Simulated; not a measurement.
**PbS: relaxing cell and atoms**

The task, for PbS: one run (relaxing cell and atoms).

The COD entry's cell or inner coordinates are ideal or old and differ from later refinements, so a difference from it is no clean test against experiment.

Computed with an electronic-structure code (DFT LDA, scalar-relativistic, plane waves, PAW, unless a step's input says otherwise).

**Experimental background.**

From a printed reference work, textbook, for a bulk crystal of PbS at 300 K: lattice constant a 5.9362 Å.

The results are compared with them further down.

### Step 1. The system as given

It takes space group Fm-3m (No. 225, cubic). Conventional cell: a = 5.931 Å, b = 5.931 Å, c = 5.931 Å, α = 90.00°, β = 90.00°, γ = 90.00°. Pb (site symmetry m-3m) is surrounded by 6 S at 2.97 Å. S (site symmetry m-3m) is surrounded by 6 Pb at 2.97 Å.

Coordinates:

```
Pb S
1.0
     0.00000    2.96575    2.96575
     2.96575    0.00000    2.96575
     2.96575    2.96575    0.00000
Pb S
1 1
Direct
  0.00000 0.00000 0.00000
  0.50000 0.50000 0.50000
```

The structure rests on an entry of the Crystallography Open Database; cell or positions may have been set otherwise for this series.

### Step 2. Relaxing cell and atoms: PbS, no spin

File input.yaml:

```yaml
crystal:
  lattice:
    - [0.0, 2.96575, 2.96575]
    - [2.96575, 0.0, 2.96575]
    - [2.96575, 2.96575, 0.0]
  atoms:
    - { symbol: Pb, position: [0.0, 0.0, 0.0] }
    - { symbol: S, position: [0.5, 0.5, 0.5] }
scf:
  occupations: { method: gaussian, width: 0.02 }
output:
  forces: true
  stress: true
  eigenvalues: true
  write_density: true
  write_potential: true
  elf: true
  volumetric_format: npy
kpoints:
  mp_grid: { grid: [10, 10, 10] }
hamiltonian:
  xc: lda
relax:
  f_tol: 0.01
  adjacent_minimum: "off"
  cell: { stress_tol: 0.05 }
```

The run is started by

```console
$ dft run input.yaml --threads 1 --pin off --max-ram 3072MiB --backend cpu --events-out ev --progress --plain --runs-dir out
```

Standard output:

```text
Warning: RAYON_NUM_THREADS=1 ignored (pool sized by the plan → 1); use --threads N
Engine: dft, aarch64-unknown-linux-gnu
Pseudopotentials: kind: paw
Pseudopotential: Pb, paw, valence charge 14, recommended cutoff 420 eV (normal), Pb.paw
Pseudopotential: S, paw, valence charge 6, recommended cutoff 420 eV (normal), S.paw
Functional definition: SPW92
  exchange = slater_x
  correlation = pw_c
Crystal: 2 atoms, lattice volume = 52.172 Å³
Basis set: ecut = 420 eV, 965 PW (Γ)
Bands: 14, of which v1, the nominal top of the filled ones, is band 10 counted from 1 (9 counted from 0)
Symmetry: 48 space group operations
Space group: Fm-3m (ITA 225), of the structure as read, at distance tolerance 3.7e-5 Å
k-points: 47 of 1000
Non-local potential: Pb, projectors of the file, l = 0: 2, l = 1: 2, l = 2: 2, l = 3: 2
Non-local potential: S, projectors of the file, l = 0: 2, l = 1: 2, l = 2: 2
PAW form: soft (Blöchl's): semilocal exchange-correlation on the pseudo side does not see the compensation charge
PAW frozen core: Pb, regenerated for the run's functional, and the local potential with it (the file was generated under x = pbe(κ = 0.804, μ = 0.2195149727645171), c = pbe(β = 0.06672455060314922))
PAW frozen core: S, regenerated for the run's functional, and the local potential with it (the file was generated under x = pbe(κ = 0.804, μ = 0.2195149727645171), c = pbe(β = 0.06672455060314922))
PAW one-centre angular grid: Pb, 590 points (default); XC on 64 Gauss nodes
PAW one-centre angular grid: S, 110 points (default); XC on 64 Gauss nodes
Initial density: superposition of atomic densities (neutral atoms: chi_scale 0, normalization atom), corrected by the library's trained network
Initial wavefunctions: pseudopotential atomic-orbital guess
Functional: x = slater, c = lda
SCF iter   1: F=—  HF=-12472.943873 eV  |F-HF|=—  |Δ(HF+E_count)|=         —  Δρ=5.54e-3  dr2=2.19e-2  ethr=1.77e-3  ⟨swp⟩=6.4  Hψ=3998  notcnv=0
preconditioner: auto → none  [insulator: Δε(μ)=0.166 eV  Ē_g=15.284 eV  σ=0.020 eV  W_gap=1.00  n_scr=14 (ndim 8)  ℏωp=23.0 eV  f_vac=0.000  D(μ)=0.00/eV (n_scr^D=0)  ε∞_Penn≈3.3]
SCF iter   2: F=—  HF=-12472.936917 eV  |F-HF|=—  |Δ(HF+E_count)|=   6.96e-3  Δρ=2.48e-3  dr2=4.72e-3  ethr=1.09e-4  ⟨swp⟩=2.1  Hψ=1212  notcnv=0
SCF iter   3: F=—  HF=-12472.935501 eV  |F-HF|=—  |Δ(HF+E_count)|=   1.42e-3  Δρ=2.62e-4  dr2=4.29e-5  ethr=2.36e-5  ⟨swp⟩=2.2  Hψ=917  notcnv=0
SCF iter   4: F=—  HF=-12472.935494 eV  |F-HF|=—  |Δ(HF+E_count)|=   7.13e-6  Δρ=5.08e-5  dr2=1.11e-6  ethr=2.14e-7  ⟨swp⟩=3.0  Hψ=1139  notcnv=0
SCF iter   5: F=—  HF=-12472.935493 eV  |F-HF|=—  |Δ(HF+E_count)|=   3.95e-7  Δρ=1.83e-5  dr2=1.79e-7  ethr=5.54e-9  ⟨swp⟩=2.0  Hψ=1128  notcnv=0
SCF iter   6: F=-12472.935493 eV  HF=-12472.935493 eV  |F-HF|=1.69e-9  |Δ(HF+E_count)|=   6.86e-8  Δρ=3.00e-6  dr2=4.02e-9  ethr=5.00e-10  ⟨swp⟩=9.0  Hψ=4625  notcnv=0
SCF 1 converged in 6 iterations: F = -12472.935493 eV  dr2 = 4.02e-9
relax step   1: F+E_penalty+E_count = -12472.93549306 eV  Δ(F+E_penalty+E_count) = +0.000e0 eV  max|allowed force component| = 6.755e-30 eV/Å  Δτ_max = 0.0000 Å  P = -2.580 GPa  Ω = 52.172 Å³  (6 SCF iters, dr2 threshold 1.00e-7 eV, accepted)
Crystal: 2 atoms, lattice volume = 48.565 Å³
Basis set: ecut = 420 eV, 941 PW (Γ)
Initial density: handed on by an earlier stage of this run
Initial wavefunctions: those handed on with the density
iter 1 solved again at ethr=9.02e-6 eV; its pass at ethr=3.10e-3 eV (dr2=1.80e-3 eV) is discarded
SCF iter   1: F=—  HF=-12472.946984 eV  |F-HF|=—  |Δ(HF+E_count)|=         —  Δρ=1.68e-3  dr2=1.64e-3  ethr=9.02e-6  ⟨swp⟩=2.3  Hψ=5199  notcnv=0
preconditioner: auto → none  [insulator: Δε(μ)=0.038 eV  Ē_g=15.558 eV  σ=0.020 eV  W_gap=0.83  n_scr=14 (ndim 8)  ℏωp=23.8 eV  f_vac=0.000  D(μ)=0.18/eV (n_scr^D=0)  ε∞_Penn≈3.3]
SCF iter   2: F=—  HF=-12472.946667 eV  |F-HF|=—  |Δ(HF+E_count)|=   3.16e-4  Δρ=7.57e-4  dr2=2.90e-4  ethr=8.18e-6  ⟨swp⟩=1.0  Hψ=658  notcnv=0
SCF iter   3: F=—  HF=-12472.946634 eV  |F-HF|=—  |Δ(HF+E_count)|=   3.34e-5  Δρ=1.18e-4  dr2=4.37e-6  ethr=1.45e-6  ⟨swp⟩=2.6  Hψ=1136  notcnv=0
SCF iter   4: F=—  HF=-12472.946635 eV  |F-HF|=—  |Δ(HF+E_count)|=   9.82e-7  Δρ=2.14e-5  dr2=9.46e-8  ethr=2.18e-8  ⟨swp⟩=2.0  Hψ=1070  notcnv=0
iter 5 did not close the SCF: its close was put off for the readings that it lacked (scf_convergence_deferred on its scf_iter line)
SCF iter   5: F=-12472.946635 eV  HF=-12472.946635 eV  |F-HF|=1.06e-9  |Δ(HF+E_count)|=   1.74e-8  Δρ=5.79e-6  dr2=6.32e-9  ethr=4.73e-10  ⟨swp⟩=2.1  Hψ=1093  notcnv=0
SCF iter   6: F=-12472.946635 eV  HF=-12472.946635 eV  |F-HF|=9.09e-12  |Δ(HF+E_count)|=  3.53e-10  Δρ=1.44e-7  dr2=1.25e-11  ethr=3.16e-11  ⟨swp⟩=5.2  Hψ=3541  notcnv=0
SCF 2 converged in 6 iterations: F = -12472.946635 eV  dr2 = 1.25e-11
relax step   2: F+E_penalty+E_count = -12472.94663465 eV  Δ(F+E_penalty+E_count) = -1.114e-2 eV  max|allowed force component| = 1.026e-29 eV/Å  Δτ_max = 0.0000 Å  P = +1.839 GPa  Ω = 48.565 Å³  energy of the carried Pulay correction = +3.751e-4 eV  (6 SCF iters, dr2 threshold 2.00e-7 eV, accepted)
Crystal: 2 atoms, lattice volume = 50.004 Å³
iter 1 solved again at ethr=2.08e-6 eV; its pass at ethr=3.10e-3 eV (dr2=4.17e-4 eV) is discarded
SCF iter   1: F=—  HF=-12472.954313 eV  |F-HF|=—  |Δ(HF+E_count)|=         —  Δρ=6.62e-4  dr2=2.38e-4  ethr=2.08e-6  ⟨swp⟩=3.9  Hψ=5322  notcnv=0
preconditioner: auto → none  [insulator: Δε(μ)=0.065 eV  Ē_g=15.443 eV  σ=0.020 eV  W_gap=0.98  n_scr=14 (ndim 8)  ℏωp=23.5 eV  f_vac=0.000  D(μ)=0.03/eV (n_scr^D=0)  ε∞_Penn≈3.3]
SCF iter   2: F=—  HF=-12472.954282 eV  |F-HF|=—  |Δ(HF+E_count)|=   3.08e-5  Δρ=3.09e-4  dr2=4.80e-5  ethr=1.19e-6  ⟨swp⟩=1.0  Hψ=658  notcnv=0
SCF iter   3: F=—  HF=-12472.954279 eV  |F-HF|=—  |Δ(HF+E_count)|=   2.87e-6  Δρ=3.76e-5  dr2=3.66e-7  ethr=2.40e-7  ⟨swp⟩=2.0  Hψ=765  notcnv=0
iter 4 did not close the SCF: its close was put off for the readings that it lacked (scf_convergence_deferred on its scf_iter line)
SCF iter   4: F=-12472.954279 eV  HF=-12472.954280 eV  |F-HF|=2.61e-8  |Δ(HF+E_count)|=   9.39e-8  Δρ=6.59e-6  dr2=2.52e-8  ethr=1.83e-9  ⟨swp⟩=2.0  Hψ=1129  notcnv=0
iter 5 did not close the SCF: its close was put off for the readings that it lacked (scf_convergence_deferred on its scf_iter line)
SCF iter   5: F=-12472.954279 eV  HF=-12472.954279 eV  |F-HF|=3.29e-10  |Δ(HF+E_count)|=   1.42e-8  Δρ=2.24e-6  dr2=1.11e-9  ethr=1.26e-10  ⟨swp⟩=2.0  Hψ=1124  notcnv=0
SCF iter   6: F=-12472.954279 eV  HF=-12472.954279 eV  |F-HF|=1.09e-11  |Δ(HF+E_count)|=  1.31e-10  Δρ=2.78e-7  dr2=2.58e-11  ethr=5.57e-12  ⟨swp⟩=4.6  Hψ=3264  notcnv=0
SCF 3 converged in 6 iterations: F = -12472.954279 eV  dr2 = 2.58e-11
relax step   3: F+E_penalty+E_count = -12472.95427950 eV  Δ(F+E_penalty+E_count) = -7.645e-3 eV  max|allowed force component| = 2.432e-30 eV/Å  Δτ_max = 0.0000 Å  P = -0.068 GPa  Ω = 50.004 Å³  energy of the carried Pulay correction = +2.223e-4 eV  (6 SCF iters, dr2 threshold 2.00e-7 eV, accepted)
Crystal: 2 atoms, lattice volume = 49.951 Å³
iter 1 solved again at ethr=7.43e-9 eV; its pass at ethr=3.10e-3 eV (dr2=1.49e-6 eV) is discarded
SCF iter   1: F=—  HF=-12472.954296 eV  |F-HF|=—  |Δ(HF+E_count)|=         —  Δρ=2.61e-5  dr2=4.18e-7  ethr=7.43e-9  ⟨swp⟩=2.6  Hψ=4540  notcnv=0
preconditioner: auto → none  [insulator: Δε(μ)=0.065 eV  Ē_g=15.450 eV  σ=0.020 eV  W_gap=0.98  n_scr=14 (ndim 8)  ℏωp=23.5 eV  f_vac=0.000  D(μ)=0.03/eV (n_scr^D=0)  ε∞_Penn≈3.3]
SCF iter   2: F=—  HF=-12472.954296 eV  |F-HF|=—  |Δ(HF+E_count)|=   8.44e-8  Δρ=1.15e-5  dr2=7.33e-8  ethr=2.09e-9  ⟨swp⟩=1.0  Hψ=658  notcnv=0
iter 3 did not close the SCF: its close was put off for the readings that it lacked (scf_convergence_deferred on its scf_iter line)
SCF iter   3: F=-12472.954296 eV  HF=-12472.954296 eV  |F-HF|=6.55e-11  |Δ(HF+E_count)|=   1.06e-8  Δρ=1.44e-6  dr2=7.44e-10  ethr=3.66e-10  ⟨swp⟩=2.0  Hψ=853  notcnv=0
iter 4 did not close the SCF: its close was put off for the readings that it lacked (scf_convergence_deferred on its scf_iter line)
SCF iter   4: F=-12472.954296 eV  HF=-12472.954296 eV  |F-HF|=1.46e-11  |Δ(HF+E_count)|=  2.55e-11  Δρ=2.58e-7  dr2=2.71e-11  ethr=3.72e-12  ⟨swp⟩=2.0  Hψ=1079  notcnv=0
iter 5 did not close the SCF: its close was put off for the readings that it lacked (scf_convergence_deferred on its scf_iter line)
SCF iter   5: F=-12472.954296 eV  HF=-12472.954296 eV  |F-HF|=5.46e-12  |Δ(HF+E_count)|=  3.64e-12  Δρ=7.85e-8  dr2=1.17e-12  ethr=1.00e-12  ⟨swp⟩=2.0  Hψ=941  notcnv=0
SCF iter   6: F=-12472.954296 eV  HF=-12472.954296 eV  |F-HF|=5.46e-12  |Δ(HF+E_count)|=    0.00e0  Δρ=1.02e-8  dr2=2.83e-14  ethr=1.00e-12  ⟨swp⟩=3.9  Hψ=2518  notcnv=0
SCF 4 converged in 6 iterations: F = -12472.954296 eV  dr2 = 2.83e-14
relax step   4: F+E_penalty+E_count = -12472.95429625 eV  Δ(F+E_penalty+E_count) = -1.675e-5 eV  max|allowed force component| = 4.602e-30 eV/Å  Δτ_max = 0.0000 Å  P = +0.000 GPa  Ω = 49.951 Å³  energy of the carried Pulay correction = +2.278e-4 eV  (6 SCF iters, accepted)
Initial wavefunctions: pseudopotential atomic-orbital guess (no wavefunctions were taken with the density)
iter 1 solved again at ethr=3.11e-7 eV; its pass at ethr=3.10e-3 eV (dr2=6.22e-5 eV) is discarded
SCF iter   1: F=—  HF=-12472.954080 eV  |F-HF|=—  |Δ(HF+E_count)|=         —  Δρ=5.09e-5  dr2=2.25e-7  ethr=3.11e-7  ⟨swp⟩=3.3  Hψ=5829  notcnv=0
preconditioner: auto → none  [insulator: Δε(μ)=0.064 eV  Ē_g=15.450 eV  σ=0.020 eV  W_gap=0.98  n_scr=14 (ndim 8)  ℏωp=23.5 eV  f_vac=0.000  D(μ)=0.03/eV (n_scr^D=0)  ε∞_Penn≈3.3]
SCF iter   2: F=—  HF=-12472.954081 eV  |F-HF|=—  |Δ(HF+E_count)|=   1.01e-6  Δρ=2.39e-5  dr2=4.23e-8  ethr=1.13e-9  ⟨swp⟩=2.1  Hψ=1089  notcnv=0
SCF iter   3: F=—  HF=-12472.954081 eV  |F-HF|=—  |Δ(HF+E_count)|=   5.43e-9  Δρ=3.25e-6  dr2=8.17e-10  ethr=2.12e-10  ⟨swp⟩=1.3  Hψ=779  notcnv=0
iter 4 did not close the SCF: its close was put off for the readings that it lacked (scf_convergence_deferred on its scf_iter line)
SCF iter   4: F=-12472.954081 eV  HF=-12472.954081 eV  |F-HF|=3.64e-12  |Δ(HF+E_count)|=  2.26e-10  Δρ=3.04e-7  dr2=1.56e-11  ethr=4.08e-12  ⟨swp⟩=2.5  Hψ=1084  notcnv=0
iter 5 did not close the SCF: its close was put off for the readings that it lacked (scf_convergence_deferred on its scf_iter line)
SCF iter   5: F=-12472.954081 eV  HF=-12472.954081 eV  |F-HF|=0.00e0  |Δ(HF+E_count)|=  5.46e-12  Δρ=2.15e-8  dr2=1.25e-13  ethr=1.00e-12  ⟨swp⟩=1.0  Hψ=658  notcnv=0
iter 6 did not close the SCF: its close was put off for the readings that it lacked (scf_convergence_deferred on its scf_iter line)
SCF iter   6: F=-12472.954081 eV  HF=-12472.954081 eV  |F-HF|=3.64e-12  |Δ(HF+E_count)|=  7.28e-12  Δρ=2.28e-9  dr2=2.00e-15  ethr=1.00e-12  ⟨swp⟩=1.0  Hψ=658  notcnv=0
iter 7 did not close the SCF: its close was put off for the readings that it lacked (scf_convergence_deferred on its scf_iter line)
SCF iter   7: F=-12472.954081 eV  HF=-12472.954081 eV  |F-HF|=1.82e-12  |Δ(HF+E_count)|=  3.64e-12  Δρ=1.57e-9  dr2=1.24e-15  ethr=1.00e-12  ⟨swp⟩=1.0  Hψ=658  notcnv=0
SCF iter   8: F=-12472.954081 eV  HF=-12472.954081 eV  |F-HF|=7.28e-12  |Δ(HF+E_count)|=    0.00e0  Δρ=4.31e-10  dr2=9.58e-17  ethr=1.00e-12  ⟨swp⟩=2.8  Hψ=1891  notcnv=0
SCF 5 converged in 8 iterations: F = -12472.954081 eV  dr2 = 9.58e-17
relax step   5: F+E_penalty+E_count = -12472.95408113 eV  Δ(F+E_penalty+E_count) = +2.151e-4 eV  max|allowed force component| = 2.104e-30 eV/Å  Δτ_max = 0.0000 Å  P = -0.002 GPa  Ω = 49.951 Å³  stress off target by 1.97e-3 GPa  SCF on the basis re-selected at this cell (its energy is not comparable with the rows above)  (8 SCF iters)
basis re-selected at this cell: Δ(F+E_penalty+E_count) = +2.151e-4 eV, ΔP = -0.002 GPa vs the last step (what re-selecting the basis moved, of the pressure what is left beyond the Pulay correction that the steps carried, after the strain that the cell walked since its last selection, with what the two solves' SCF thresholds leave and, on support functions, any second-order correction that the steps lacked; it is no measure of the basis error at this ecutwfc). This SCF's stress stands 1.97e-3 GPa from its target on what of the cell is left free (relax.cell.stress_tol is 5.00e-2 GPa) and its largest allowed force component is 2.10e-30 eV/Å (relax.f_tol is 1.00e-2 eV/Å): within both
SCF converged after 8 iterations
Free energy (F): -12472.954081 eV
Harris-Foulkes:  -12472.954081 eV  (|F-HF|=7.28e-12)
Internal energy: -12472.954074 eV  (E = F + TS)
E sigma→0 (E₀):  -12472.954078 eV
Entropy (-TS):   -0.000007 eV (-0.003 meV/atom)
Fermi energy:    8.902371 eV
--- Per-component energies (eV) ---
  E_band       = -49.707203
  E_kinetic    = 395.391554
  E_local      = -1194.145088  (includes V_loc(G=0)·N_el)
  E_nonlocal   = 383.721289
  E_hartree    = 462.927384
  E_xc         = -316.390883
  E_vxc        = -222.374253  (∫ρ·V_xc dr)
  E_paw        = -10669.072984  (= ΣΔE_a)
  E_vpaw       = -338.155520  (= ΣTr[D̂ρ^β])
  E_aug_tail   = 0.000047  (compensation charges beyond the density's cutoff)
  E_ewald      = -1535.460878
  E_core_change = 0.075484  (= ΣΔE_core)
  E_smearing   = -0.000007  (= −TS)
  E_closure    = -0.000000  (closes the sum)
  Σ components = -12472.954081   (vs F -12472.954081, Δ=0.00e0)
--- Forces (eV/Å), atoms counted from 1 ---
  atom   1  Pb    -0.00000000    -0.00000000    -0.00000000
  atom   2  S      0.00000000    -0.00000000    -0.00000000
  max |Σ_I F_I| component: 3.16e-30 eV/Å
--- Stress (GPa, compression-positive) ---
       -0.001971      -0.000000      -0.000000
       -0.000000      -0.001971      -0.000000
       -0.000000      -0.000000      -0.001971
  P = ⅓ Tr σ = -0.0020 GPa (-0.020 kbar)
--- Band table (eV; the first three rows and the last of 47) ---
  k-point 0: bands = ["-7.9792", "-7.9792", "-7.9792", "-7.9722", "-7.9722", "-5.1483", "2.7885", "6.4657", "6.4657", "6.4657", "14.0325", "14.0325", "14.0325", "15.3544"]
  k-point 1: bands = ["-7.9787", "-7.9784", "-7.9784", "-7.9714", "-7.9714", "-5.0545", "2.4400", "6.4958", "6.4958", "6.7304", "13.0767", "13.4332", "13.4332", "15.3376"]
  k-point 2: bands = ["-7.9869", "-7.9869", "-7.9779", "-7.9585", "-7.9585", "-4.7838", "1.6378", "6.5839", "6.5839", "7.2875", "11.6731", "12.3959", "12.3959", "15.3445"]
  k-point 46: bands = ["-8.1205", "-7.9761", "-7.9674", "-7.9432", "-7.9046", "-3.1831", "0.6569", "3.7602", "4.3275", "7.3677", "11.2997", "13.0931", "13.7099", "16.1566"]
--- Relaxed structure (4 steps of the walk, 4 accepted, 1 SCFs on fresh bases) ---
  F+E_penalty+E_count = -12472.95408113 eV   max|allowed force component| = 2.104e-30 eV/Å   (the final SCF, on the basis selected at the relaxed cell)
  cell:  # Å, volume = 49.9506 Å³
    - [6.179054225889698e-34, 2.9230551016242496, 2.9230551016242496]
    - [2.9230551016242496, 8.009287914207756e-34, 2.9230551016242496]
    - [2.9230551016242496, 2.9230551016242496, -1.862079763523656e-34]
  atoms:
    - { symbol: Pb, position: [9.132054233499679e-36, -1.454364192741723e-35, -9.13205423350983e-36] }
    - { symbol: S, position: [0.5, 0.5, 0.5] }
```

Wall time 20 s (1 thread of Arm Neoverse N1, shared host); peak memory 0.33 GiB.

Relaxation path:

```csv
step,energy from step 1 (eV/cell),largest force component (eV/Å),pressure (GPa),volume (Å³)
1,0.0000,0.0000,-2.58,52.17
2,-0.0111,0.0000,1.84,48.57
3,-0.0188,0.0000,-0.07,50.00
4,-0.0188,0.0000,0.00,49.95
5,-0.0186,0.0000,0.00,49.95
```

Step 1 is the start. Step 5 repeats the geometry before it on a plane-wave basis chosen anew for that cell, so its energy need not be comparable with the rows above.

Lengths and angles in the start's conventional setting:

|  | before | after | change |
| --- | --- | --- | --- |
| a (Å) | 5.931 | 5.846 | -1.4 % |
| b (Å) | 5.931 | 5.846 | -1.4 % |
| c (Å) | 5.931 | 5.846 | -1.4 % |
| volume (Å³/atom) | 26.09 | 24.98 | -4.3 % |
| shortest distance (Å) | 2.966 | 2.923 | -1.4 % |
| space group (0.01 Å) | Fm-3m | Fm-3m | same |

Forces and stress were held to the start's 48 operations: a distortion of lower symmetry was not tested.

The maps below are laid out on this run's own conventional cell (a, b, c = 5.846, 5.846, 5.846 Å).

Density in a lattice plane of the grid's cell (edges 5.85 and 5.85 Å, at 0.000 of the third edge), which holds Pb and S.

Values in e/Å³, 12 rows by 12 columns:
```
 4.77  2.45  0.47  0.19  0.40  1.00  1.04  1.00  0.40  0.19  0.47  2.45
 0.75  0.47  0.16  0.09  0.17  0.40  0.58  0.40  0.17  0.09  0.16  0.47
 0.25  0.19  0.09  0.06  0.09  0.19  0.25  0.19  0.09  0.06  0.09  0.19
 0.58  0.40  0.17  0.09  0.16  0.47  0.75  0.47  0.16  0.09  0.17  0.40
 1.04  1.00  0.40  0.19  0.47  2.45  4.77  2.45  0.47  0.19  0.40  1.00
 0.02  1.04  0.58  0.25  0.75  4.77 10.25  4.77  0.75  0.25  0.58  1.04
 1.04  1.00  0.40  0.19  0.47  2.45  4.77  2.45  0.47  0.19  0.40  1.00
 0.58  0.40  0.17  0.09  0.16  0.47  0.75  0.47  0.16  0.09  0.17  0.40
 0.25  0.19  0.09  0.06  0.09  0.19  0.25  0.19  0.09  0.06  0.09  0.19
 0.75  0.47  0.16  0.09  0.17  0.40  0.58  0.40  0.17  0.09  0.16  0.47
 4.77  2.45  0.47  0.19  0.40  1.00  1.04  1.00  0.40  0.19  0.47  2.45
10.25  4.77  0.75  0.25  0.58  1.04  0.02  1.04  0.58  0.25  0.75  4.77
```
Columns run along the first of these edges and rows up along the second, over one cell in 12 and 12 even steps from the bottom left corner. Atoms in the plane (fractional): Pb at (0.00, 0.00), Pb at (0.50, 0.50), S at (0.00, 0.50), S at (0.50, 1.00).

ELF in the same plane.

Ten even steps from ' ' (0.00) to '@' (0.85):
```
    ::====----**@@@@%%==::==%%@@@@**----====::  
::--==++==::::++%%@@@@@@@@@@@@@@%%++::::==++==--
========--....--**%%@@@@@@@@@@%%**--....--======
------::....  ..--++**######**++--..  ....::----
----::::..      ..::::------::::..      ..::::--
####**++--..  ....::----------::....  ..--++**##
@@@@@@%%**--....--==============--....--**%%@@@@
@@@@@@@@%%++::::==++==--::--==++==::::++%%@@@@@@
::==%%@@@@**----====::      ::====----**@@@@%%==
  ..**@@@@**----====..      ..====----**@@@@**..
::==%%@@@@**----====::      ::====----**@@@@%%==
@@@@@@@@%%++::::==++==--::--==++==::::++%%@@@@@@
@@@@@@%%**--....--==============--....--**%%@@@@
####**++--..  ....::----------::....  ..--++**##
----::::..      ..::::------::::..      ..::::--
------::....  ..--++**######**++--..  ....::----
========--....--**%%@@@@@@@@@@%%**--....--======
::--==++==::::++%%@@@@@@@@@@@@@@%%++::::==++==--
    ::====----**@@@@%%==::==%%@@@@**----====::  
    ..====----**@@@@**..  ..**@@@@**----====..  
```
Columns run along the first of these edges and rows up along the second, over one cell in 24 and 20 even steps from the bottom left corner. Atoms in the plane (fractional): Pb at (0.00, 0.00), Pb at (0.50, 0.50), S at (0.00, 0.50), S at (0.50, 1.00).

Both are smooth fields of the valence electrons: close to the nuclei they are not physical.

The highest ELF values outside the cores: 0.86 in the shell around S, 0.8 Å from S.

### Step 3. Results

| step | volume (Å³/atom) | pressure (GPa) | energy (eV) | gap on the mesh (eV) | time |
| --- | --- | --- | --- | --- | --- |
| 2 | 24.98 | 0.0 | -12472.954 | 0.06 | 20 s |

```
                           quantity                                                                      value
relaxed cell, step 2 (conventional)  a = 5.846 Å, b = 5.846 Å, c = 5.846 Å, α = 90.00°, β = 90.00°, γ = 90.00°
```

What this shows: Against the measured lattice constant a of PbS, 5.9362 Å (300 K; a printed reference work, textbook), the calculated 5.846 Å is off by -1.5 %. That is the cell relaxed with LDA, without thermal expansion or zero-point motion. Spin-orbit coupling is left out, which matters for the bands of Pb.
